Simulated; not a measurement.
# BeS: energy over two strains, part 3 of 3

How does the energy of BeS (F-43m, No. 216; 2 atoms in the cell) change over two coordinates at once? A grid of runs gives the map.

DFT PBE, scalar-relativistic, plane waves, PAW. The steps go on from the part before.

### 13 The run at (−5.3 %, −5.3 %)

The COD entry's cell or inner coordinates are ideal or old and differ from later refinements, so a difference from it is no clean test against experiment.

The input, input.yaml:

```yaml
crystal:
  lattice:
    - [-0.0649709667, 2.5029059263, 2.5029059263]
    - [2.4379349596, 0.0, 2.4379349596]
    - [2.3729639929, 2.3729639929, 0.0649709667]
  atoms:
    - { symbol: Be, position: [0.0, 0.0, 0.0] }
    - { symbol: S, position: [0.75, 0.75, 0.75] }
basis:
  ecutwfc: 520.0
kpoints:
  mp_grid: { grid: [8, 8, 8] }
hamiltonian:
  xc: pbe
  pseudopotentials: { kind: paw }
scf:
  occupations: { method: gaussian, width: 0.05 }
output:
  forces: true
  stress: true
  eigenvalues: true
  write_density: true
  write_potential: true
  elf: true
  volumetric_format: npy
relax:
  adjacent_minimum: "off"
  f_tol: 0.01
  max_steps: 30
```

Started as:

```sh
> dft run input.yaml --threads 1 --pin off --max-ram 2048MiB --backend cpu --events-out ev --progress --plain --runs-dir out
```

Log:

```text
Warning: output.stress: scf.convergence.dr2_threshold = 1e-7 eV (the SCF's general default) is looser than the 2e-10 eV advised for a printed stress (1e-10 eV for each atom of the cell: 2). What an SCF threshold leaves in a stress goes as its square root, and in the free energy as the threshold itself, and one threshold admits the most on a small cell: of the crystals measured, under no hybrid functional and no lock of the moments, on runs that ended without the residual-converged pass, on stresses that held no estimate of that error, the worst erred by over 100 MPa in a component at 1e-7 eV an atom and by under 5 at 1e-10. Every solve of this run answers to scf.convergence.dr2_threshold, and the tensor of one is reported: a single SCF on the reported geometry and on this run's grids (its basis.xc_grid and basis.ecutrho_ratio typed), with scf.convergence.dr2_threshold at 2e-10 eV or tighter, prints it and tightens no other solve. Else set scf.convergence.dr2_threshold to 2e-10 eV or tighter. The threshold is an SCF's pass mark: one that does not reach it within its budget of iterations ends unconverged, or closes short of it on a stop that the run arms, and scf.convergence.dr2_threshold's page says what that costs each kind of run
Warning: RAYON_NUM_THREADS=1 ignored (pool sized by the plan → 1); use --threads N
Engine: dft, aarch64-unknown-linux-gnu
Pseudopotentials: kind: paw
Pseudopotential: Be, paw, valence charge 2, recommended cutoff 420 eV (normal), Be.paw
Pseudopotential: S, paw, valence charge 6, recommended cutoff 420 eV (normal), S.paw
Functional definition: PBE
  parameter kappa = 0.804
  parameter beta = 0.06672455060314922
  exchange = pbe_x(kappa = kappa, mu = beta*pi^2/3)
  correlation = pbe_c(beta = beta)
Crystal: 2 atoms, lattice volume = 28.939 Å³
Basis set: ecut = 520 eV, 787 PW (Γ), exchange–correlation on 54×54×50 points (8 copies of the dense FFT grid, shifted against one another)
Bands: 8, of which v1, the nominal top of the filled ones, is band 4 counted from 1 (3 counted from 0)
Symmetry: 2 space group operations
Space group: Cm (ITA 8), of the structure as read, at distance tolerance 3.1e-5 Å
k-points: 150 of 512 (time reversal used)
Non-local potential: Be, projectors of the file, l = 0: 2, l = 1: 2, l = 2: 1
Non-local potential: S, projectors of the file, l = 0: 2, l = 1: 2, l = 2: 2
PAW form: soft (Blöchl's): semilocal exchange-correlation on the pseudo side does not see the compensation charge
PAW one-centre angular grid: Be, 110 points (default); XC on 64 Gauss nodes
PAW one-centre angular grid: S, 110 points (default); XC on 64 Gauss nodes
Initial density: superposition of atomic densities (neutral atoms: chi_scale 0, normalization atom), corrected by the library's trained network
Initial wavefunctions: pseudopotential atomic-orbital guess
Functional: x = pbe(κ = 0.804, μ = 0.2195149727645171), c = pbe(β = 0.06672455060314922)
SCF iter   1: F=—  HF=-996.917884 eV  |F-HF|=—  |Δ(HF+E_count)|=         —  Δρ=8.12e-4  dr2=1.77e-4  ethr=1.77e-3  ⟨swp⟩=5.3  Hψ=9937  notcnv=0
preconditioner: auto → none  [insulator: Δε(μ)=2.943 eV  Ē_g=12.695 eV  σ=0.050 eV  W_gap=1.00  n_scr=2 (ndim 8)  ℏωp=19.5 eV  f_vac=0.000  D(μ)=0.00/eV (n_scr^D=0)  ε∞_Penn≈3.4]
SCF iter   2: F=—  HF=-996.917442 eV  |F-HF|=—  |Δ(HF+E_count)|=   4.42e-4  Δρ=5.01e-4  dr2=6.84e-5  ethr=2.22e-6  ⟨swp⟩=2.3  Hψ=2967  notcnv=0
SCF iter   3: F=—  HF=-996.917458 eV  |F-HF|=—  |Δ(HF+E_count)|=   1.60e-5  Δρ=1.82e-4  dr2=3.95e-6  ethr=8.55e-7  ⟨swp⟩=2.1  Hψ=1700  notcnv=0
iter 4 did not close the SCF: its close was put off for the readings that it lacked (scf_convergence_deferred on its scf_iter line)
SCF iter   4: F=-996.917490 eV  HF=-996.917485 eV  |F-HF|=5.59e-6  |Δ(HF+E_count)|=   2.66e-5  Δρ=7.25e-5  dr2=8.63e-7  ethr=4.93e-8  ⟨swp⟩=2.5  Hψ=1767  notcnv=0
iter 5 did not close the SCF: its close was put off for the readings that it lacked (scf_convergence_deferred on its scf_iter line)
SCF iter   5: F=-996.917491 eV  HF=-996.917490 eV  |F-HF|=7.81e-8  |Δ(HF+E_count)|=   5.77e-6  Δρ=2.20e-5  dr2=1.56e-7  ethr=1.08e-8  ⟨swp⟩=2.3  Hψ=1796  notcnv=0
SCF iter   6: F=-996.917491 eV  HF=-996.917491 eV  |F-HF|=1.81e-8  |Δ(HF+E_count)|=   1.41e-7  Δρ=9.27e-6  dr2=3.00e-8  ethr=1.95e-9  ⟨swp⟩=6.1  Hψ=6246  notcnv=0
SCF 1 converged in 6 iterations: F = -996.917491 eV  dr2 = 3.00e-8
relax step   1: F+E_penalty+E_count = -996.91749057 eV  Δ(F+E_penalty+E_count) = +0.000e0 eV  max|allowed force component| = 2.213e-1 eV/Å  Δτ_max = 0.0000 Å  (6 SCF iters, dr2 threshold 2.50e-6 eV, accepted)
Initial density: handed on by an earlier stage of this run
Initial wavefunctions: those handed on with the density
iter 1 solved again at ethr=2.33e-6 eV; its pass at ethr=3.10e-3 eV (dr2=1.87e-4 eV) is discarded
SCF iter   1: F=—  HF=-996.921297 eV  |F-HF|=—  |Δ(HF+E_count)|=         —  Δρ=9.05e-4  dr2=2.04e-4  ethr=2.33e-6  ⟨swp⟩=2.4  Hψ=7060  notcnv=0
preconditioner: auto → none  [insulator: Δε(μ)=2.876 eV  Ē_g=12.692 eV  σ=0.050 eV  W_gap=1.00  n_scr=2 (ndim 8)  ℏωp=19.5 eV  f_vac=0.000  D(μ)=0.00/eV (n_scr^D=0)  ε∞_Penn≈3.4]
SCF iter   2: F=—  HF=-996.921244 eV  |F-HF|=—  |Δ(HF+E_count)|=   5.30e-5  Δρ=3.83e-4  dr2=2.41e-5  ethr=2.33e-6  ⟨swp⟩=2.0  Hψ=1689  notcnv=0
SCF iter   3: F=-996.921244 eV  HF=-996.921243 eV  |F-HF|=1.37e-7  |Δ(HF+E_count)|=   1.04e-6  Δρ=8.65e-5  dr2=1.16e-6  ethr=3.83e-8  ⟨swp⟩=11.1  Hψ=9535  notcnv=0
SCF 2 converged in 3 iterations: F = -996.921244 eV  dr2 = 1.16e-6
relax step   2: F+E_penalty+E_count = -996.92124356 eV  Δ(F+E_penalty+E_count) = -3.753e-3 eV  max|allowed force component| = 1.336e-1 eV/Å  Δτ_max = 0.0072 Å  (3 SCF iters, dr2 threshold 3.06e-6 eV, accepted)
SCF iter   1: F=—  HF=-996.923555 eV  |F-HF|=—  |Δ(HF+E_count)|=         —  Δρ=1.48e-3  dr2=5.31e-4  ethr=6.33e-5  ⟨swp⟩=3.2  Hψ=5439  notcnv=0
preconditioner: auto → none  [insulator: Δε(μ)=2.773 eV  Ē_g=12.685 eV  σ=0.050 eV  W_gap=1.00  n_scr=2 (ndim 8)  ℏωp=19.5 eV  f_vac=0.000  D(μ)=0.00/eV (n_scr^D=0)  ε∞_Penn≈3.4]
SCF iter   2: F=—  HF=-996.923439 eV  |F-HF|=—  |Δ(HF+E_count)|=   1.16e-4  Δρ=6.46e-4  dr2=6.75e-5  ethr=6.64e-6  ⟨swp⟩=1.0  Hψ=2400  notcnv=0
SCF iter   3: F=—  HF=-996.923438 eV  |F-HF|=—  |Δ(HF+E_count)|=   1.12e-6  Δρ=1.49e-4  dr2=3.84e-6  ethr=8.44e-7  ⟨swp⟩=1.0  Hψ=1200  notcnv=0
SCF iter   4: F=-996.923439 eV  HF=-996.923439 eV  |F-HF|=9.22e-8  |Δ(HF+E_count)|=   4.32e-7  Δρ=2.60e-5  dr2=2.01e-7  ethr=1.39e-8  ⟨swp⟩=10.2  Hψ=8982  notcnv=0
SCF 3 converged in 4 iterations: F = -996.923439 eV  dr2 = 2.01e-7
relax step   3: F+E_penalty+E_count = -996.92343856 eV  Δ(F+E_penalty+E_count) = -2.195e-3 eV  max|allowed force component| = 3.691e-4 eV/Å  Δτ_max = 0.0114 Å  (4 SCF iters, dr2 threshold 1.12e-6 eV, accepted)
iter 1 solved again at ethr=2.52e-9 eV; its pass at ethr=3.10e-3 eV (dr2=2.02e-7 eV) is discarded
SCF iter   1: F=—  HF=-996.923438 eV  |F-HF|=—  |Δ(HF+E_count)|=         —  Δρ=2.62e-5  dr2=2.02e-7  ethr=2.52e-9  ⟨swp⟩=1.0  Hψ=6001  notcnv=0
preconditioner: auto → none  [insulator: Δε(μ)=2.783 eV  Ē_g=12.685 eV  σ=0.050 eV  W_gap=1.00  n_scr=2 (ndim 8)  ℏωp=19.5 eV  f_vac=0.000  D(μ)=0.00/eV (n_scr^D=0)  ε∞_Penn≈3.4]
SCF iter   2: F=-996.923439 eV  HF=-996.923439 eV  |F-HF|=7.08e-9  |Δ(HF+E_count)|=   3.36e-7  Δρ=8.89e-6  dr2=1.34e-8  ethr=1.25e-9  ⟨swp⟩=5.9  Hψ=6343  notcnv=0
SCF 4 converged in 2 iterations: F = -996.923439 eV  dr2 = 1.34e-8
relax step   4: F+E_penalty+E_count = -996.92343862 eV  Δ(F+E_penalty+E_count) = -6.290e-8 eV  max|allowed force component| = 4.138e-4 eV/Å  Δτ_max = 0.0000 Å  (2 SCF iters, accepted)
SCF converged after 2 iterations
Free energy (F): -996.923439 eV
Harris-Foulkes:  -996.923439 eV  (|F-HF|=7.08e-9)
Internal energy: -996.923439 eV  (E = F + TS)
E sigma→0 (E₀):  -996.923439 eV
Fermi energy:    6.842638 eV
--- Per-component energies (eV) ---
  E_band       = 0.674819
  E_kinetic    = 127.931461
  E_local      = -117.499817  (includes V_loc(G=0)·N_el)
  E_nonlocal   = 32.734094
  E_hartree    = 36.271373
  E_xc         = -117.155539
  E_vxc        = -108.631815  (∫ρ·V_xc dr)
  E_paw        = -659.920698  (= ΣΔE_a)
  E_vpaw       = -6.401662  (= ΣTr[D̂ρ^β])
  E_aug_tail   = 0.000001  (compensation charges beyond the density's cutoff)
  E_ewald      = -299.284314
  E_smearing   = -0.000000  (= −TS)
  E_closure    = -0.000000  (closes the sum)
  Σ components = -996.923439   (vs F -996.923439, Δ=0.00e0)
--- Forces (eV/Å), atoms counted from 1 ---
  atom   1  Be    -0.00039743    -0.00018076     0.00039743
  atom   2  S      0.00043020     0.00019131    -0.00043020
  max |Σ_I F_I| component: 3.28e-5 eV/Å
--- Stress (GPa, compression-positive) ---
        0.251077       4.383869       0.041329
        4.383868       0.524266      -4.383868
        0.041329      -4.383869       0.251077
  P = ⅓ Tr σ = 0.3421 GPa (3.421 kbar)
--- Band table (eV; the first three rows and the last of 150) ---
  k-point 0: bands = ["-8.4202", "4.9153", "5.1883", "5.4514", "10.0512", "10.8503", "10.8894", "11.7304"]
  k-point 1: bands = ["-8.2265", "4.2639", "4.7321", "4.9414", "10.2548", "10.9971", "11.2495", "12.8360"]
  k-point 2: bands = ["-7.6896", "2.1535", "4.3029", "4.4609", "10.3008", "11.4380", "11.7784", "14.6110"]
  k-point 149: bands = ["-6.2942", "0.2268", "2.5735", "2.6349", "8.3164", "10.0925", "17.4687", "17.6357"]
--- Relaxed structure (4 steps of the walk, 4 accepted, 0 SCFs on fresh bases) ---
  F+E_penalty+E_count = -996.92343862 eV   max|allowed force component| = 4.138e-4 eV/Å
  atoms:
    - { symbol: Be, position: [0.004683821061229418, 0.0006850772707396265, -0.006053975602708671] }
    - { symbol: S, position: [0.7453161789387706, 0.7493149227292606, 0.7560539756027086] }
```

Wall time 37 s (1 thread of Arm Neoverse N1, shared host); peak memory 0.37 GiB.

The steps of the relaxation:

```csv
step,E - E(step 1) (eV/cell),largest force component (eV/Å)
1,0.0000,0.2213
2,-0.0038,0.1336
3,-0.0059,0.0004
4,-0.0059,0.0004
```

Step 1 is the start.

Axes a, b and c in the maps are those of this run's conventional cell (a, b, c = 5.760, 3.448, 3.450 Å).

Density in a lattice plane of the grid's cell (edges 5.76 and 3.45 Å, at 0.000 of the third edge), which holds Be and S.

Ten even steps from '0' (0.02 e/Å³) to '9' (1.23 e/Å³):
```
001000000000123333222110
110000000000011111111111
110000000000000000011222
110000000000000000123332
110000000000000001346643
210000000000000024689863
210000000000001247899863
210000000000002587447963
211111000000024783049853
111111000000136874599742
001110000000136888886431
001100000001235676643210
```
Columns run along the first of these edges and rows up along the second, over one cell in 24 and 12 even steps from the bottom left corner. Atoms in the plane (fractional): Be at (0.00, 1.00), S at (0.75, 0.25).

ELF in the same plane.

Ten even steps from ' ' (0.00) to '@' (0.93):
```
      ....          ::==**##############++::    
........            ..::==++++++++====--::::....
++--::                ....::::::....::--++######
##==::                            ::==##@@@@@@@@
##==::                        ..--**%%@@@@@@@@%%
##==::                      ..--**%%@@@@@@@@@@%%
##==::........            ..==**%%%%##**##%%%%%%
##--............          --**%%##==....==%%@@%%
**::....::::....        ::**%%%%++    ..##@@@@%%
::    ..::::....      ..++%%%%%%==  ::##@@@@@@##
      ..::::..      ..--**%%%%%%**++##@@@@@@%%--
      ..::..        ..==##%%%%%%##%%@@@@@@##--  
```
Columns run along the first of these edges and rows up along the second, over one cell in 24 and 12 even steps from the bottom left corner. Atoms in the plane (fractional): Be at (0.00, 1.00), S at (0.75, 0.25).

Both are smooth fields of the valence electrons: close to the nuclei they are not physical.

Outside the cores ELF peaks at 0.94 on the S–Be line, 0.9 Å from S.

Energy on the map's scale: 21.2 meV/atom.

### 14 Point (−5.3 %, 0.0 %)

The input, input.yaml:

```yaml
crystal:
  lattice:
    - [-0.0649709667, 2.4379349596, 2.4379349596]
    - [2.4379349596, -0.0649709667, 2.4379349596]
    - [2.3729639929, 2.3729639929, 0.0]
  atoms:
    - { symbol: Be, position: [0.0, 0.0, 0.0] }
    - { symbol: S, position: [0.75, 0.75, 0.75] }
basis:
  ecutwfc: 520.0
kpoints:
  mp_grid: { grid: [8, 8, 8] }
hamiltonian:
  xc: pbe
  pseudopotentials: { kind: paw }
scf:
  occupations: { method: gaussian, width: 0.05 }
output:
  forces: true
  stress: true
  eigenvalues: true
relax:
  adjacent_minimum: "off"
  f_tol: 0.01
  max_steps: 30
```

Started as:

```sh
> dft run input.yaml --threads 1 --pin off --max-ram 2048MiB --backend cpu --events-out ev --progress --plain --runs-dir out
```

Log, shortened:

```text
[...]
relax step   4: F+E_penalty+E_count = -996.94455696 eV  Δ(F+E_penalty+E_count) = -2.087e-8 eV  max|allowed force component| = 2.274e-4 eV/Å  Δτ_max = 0.0000 Å  (2 SCF iters, accepted)
SCF converged after 2 iterations
Free energy (F): -996.944557 eV
[...]
E sigma→0 (E₀):  -996.944557 eV
Fermi energy:    6.800427 eV
[...]
--- Forces (eV/Å), atoms counted from 1 ---
[...]
  k-point 0: bands = ["-8.4239", "4.9915", "5.1488", "5.3740", "10.3953", "10.4955", "11.1813", "11.3674"]
[...]
--- Relaxed structure (4 steps of the walk, 4 accepted, 0 SCFs on fresh bases) ---
  F+E_penalty+E_count = -996.94455696 eV   max|allowed force component| = 2.274e-4 eV/Å
  atoms:
    - { symbol: Be, position: [0.0026989822467214067, 0.0026989822467214067, -0.002698982246721407] }
    - { symbol: S, position: [0.7473010177532786, 0.7473010177532786, 0.7526989822467215] }
```

It took 21 s on 1 thread of Arm Neoverse N1, shared host; peak memory 0.34 GiB.

That is 10.6 meV/atom from the zero.

### 15 Point (0.0 %, 0.0 %)

input.yaml, as its differences from that of step 14:

```diff
@@ -2,5 +2,5 @@
   lattice:
-    - [-0.0649709667, 2.4379349596, 2.4379349596]
-    - [2.4379349596, -0.0649709667, 2.4379349596]
-    - [2.3729639929, 2.3729639929, 0.0]
+    - [0.0, 2.4379349596, 2.4379349596]
+    - [2.4379349596, 0.0, 2.4379349596]
+    - [2.4379349596, 2.4379349596, 0.0]
   atoms:
```

Started as:

```sh
> dft run input.yaml --threads 1 --pin off --max-ram 2048MiB --backend cpu --events-out ev --progress --plain --runs-dir out
```

Log, shortened:

```text
[...]
relax step   1: F+E_penalty+E_count = -996.96578096 eV  Δ(F+E_penalty+E_count) = +0.000e0 eV  max|allowed force component| = 2.151e-16 eV/Å  Δτ_max = 0.0000 Å  (6 SCF iters, accepted)
SCF converged after 6 iterations
Free energy (F): -996.965781 eV
[...]
E sigma→0 (E₀):  -996.965781 eV
Fermi energy:    6.730043 eV
[...]
--- Forces (eV/Å), atoms counted from 1 ---
[...]
  P = ⅓ Tr σ = 0.0160 GPa (0.160 kbar)
--- Band table (eV; the first three rows and the last of 29) ---
  k-point 0: bands = ["-8.4277", "5.1577", "5.1577", "5.1577", "10.8156", "10.8156", "10.8156", "10.9106"]
[...]
--- Relaxed structure (1 steps of the walk, 1 accepted, 0 SCFs on fresh bases) ---
  F+E_penalty+E_count = -996.96578096 eV   max|allowed force component| = 2.151e-16 eV/Å
  atoms:
    - { symbol: Be, position: [0.0, 0.0, 0.0] }
    - { symbol: S, position: [0.7500000000000001, 0.7500000000000001, 0.7500000000000001] }
```

Run time: 2.7 s. Hardware: 1 thread of Arm Neoverse N1, shared host; peak memory 0.28 GiB.

Energy on the map's scale: 0.0 meV/atom.

### 16 Energy over the grid

10 points were computed, 39 more follow by symmetry. Energies in meV/atom, from the relaxed crystal:

```
engineering shear strain yz (%) ↓, engineering shear strain xz (%) →  −8.0  −5.3  −2.7   0.0   2.7   5.3   8.0
                                                                 8.0  47.7  34.5  26.6  24.0  26.6  34.5  47.7
                                                                 5.3  34.5  21.2  13.3  10.6  13.3  21.2  34.5
                                                                 2.7  26.6  13.3   5.3   2.7   5.3  13.3  26.6
                                                                 0.0  24.0  10.6   2.7   0.0   2.7  10.6  24.0
                                                                −2.7  26.6  13.3   5.3   2.7   5.3  13.3  26.6
                                                                −5.3  34.5  21.2  13.3  10.6  13.3  21.2  34.5
                                                                −8.0  47.7  34.5  26.6  24.0  26.6  34.5  47.7
```

On the same grid, pressure (GPa):

```tsv
engineering shear strain yz (%) ↓, engineering shear strain xz (%) →	−8.0	−5.3	−2.7	0.0	2.7	5.3	8.0
8.0	0.77	0.56	0.42	0.38	0.42	0.56	0.77
5.3	0.56	0.34	0.22	0.18	0.22	0.34	0.56
2.7	0.42	0.22	0.10	0.06	0.10	0.22	0.42
0.0	0.38	0.18	0.06	0.02	0.06	0.18	0.38
−2.7	0.42	0.22	0.10	0.06	0.10	0.22	0.42
−5.3	0.56	0.34	0.22	0.18	0.22	0.34	0.56
−8.0	0.77	0.56	0.42	0.38	0.42	0.56	0.77
```

### 17 Summary of results

What follows sums up all 3 parts. Changes of volume or cell count from the first structure of part 1.

| quantity | value |
| --- | --- |
| relaxed cell (conventional) | a = 4.876 Å, b = 4.876 Å, c = 4.876 Å, α = 90.00°, β = 90.00°, γ = 90.00° |
| space group (0.01 Å) | F-43m (No. 216) |
| volume | 14.49 Å³/atom |
| lowest point | (0.0 %, 0.0 %), 0.0 meV/atom |
| highest computed point | (−8.0 %, −8.0 %), 47.7 meV/atom above the lowest |
| pressure (GPa) | 0.02 at (0.0 %, 0.0 %) to 0.77 at (−8.0 %, −8.0 %); 0.02 at the lowest point |
| time for all points | 5.9 min on 1 thread, shared host |
| step 9, run with occupations.method fermi_dirac, occupations.width 2.0 (against step 8) | converged, 6 SCF cycles; not a sound result |

**Reading.** The relaxed volume is 1.6 % larger than at the start. PBE usually gives cells somewhat too large. A measured lattice constant a of BeS is 4.865 Å (300 K; a printed reference work, data compilation); the calculated 4.876 Å misses it by +0.2 %. That is the cell relaxed with PBE, without thermal expansion or zero-point motion. The lowest computed point is at (0.0 %, 0.0 %), which is the relaxed crystal itself. The grid shows no other well, apart from its symmetry copies. The highest computed point, (−8.0 %, −8.0 %), lies 47.7 meV/atom above the lowest. Round the minimum the two coordinates are nearly uncoupled. 
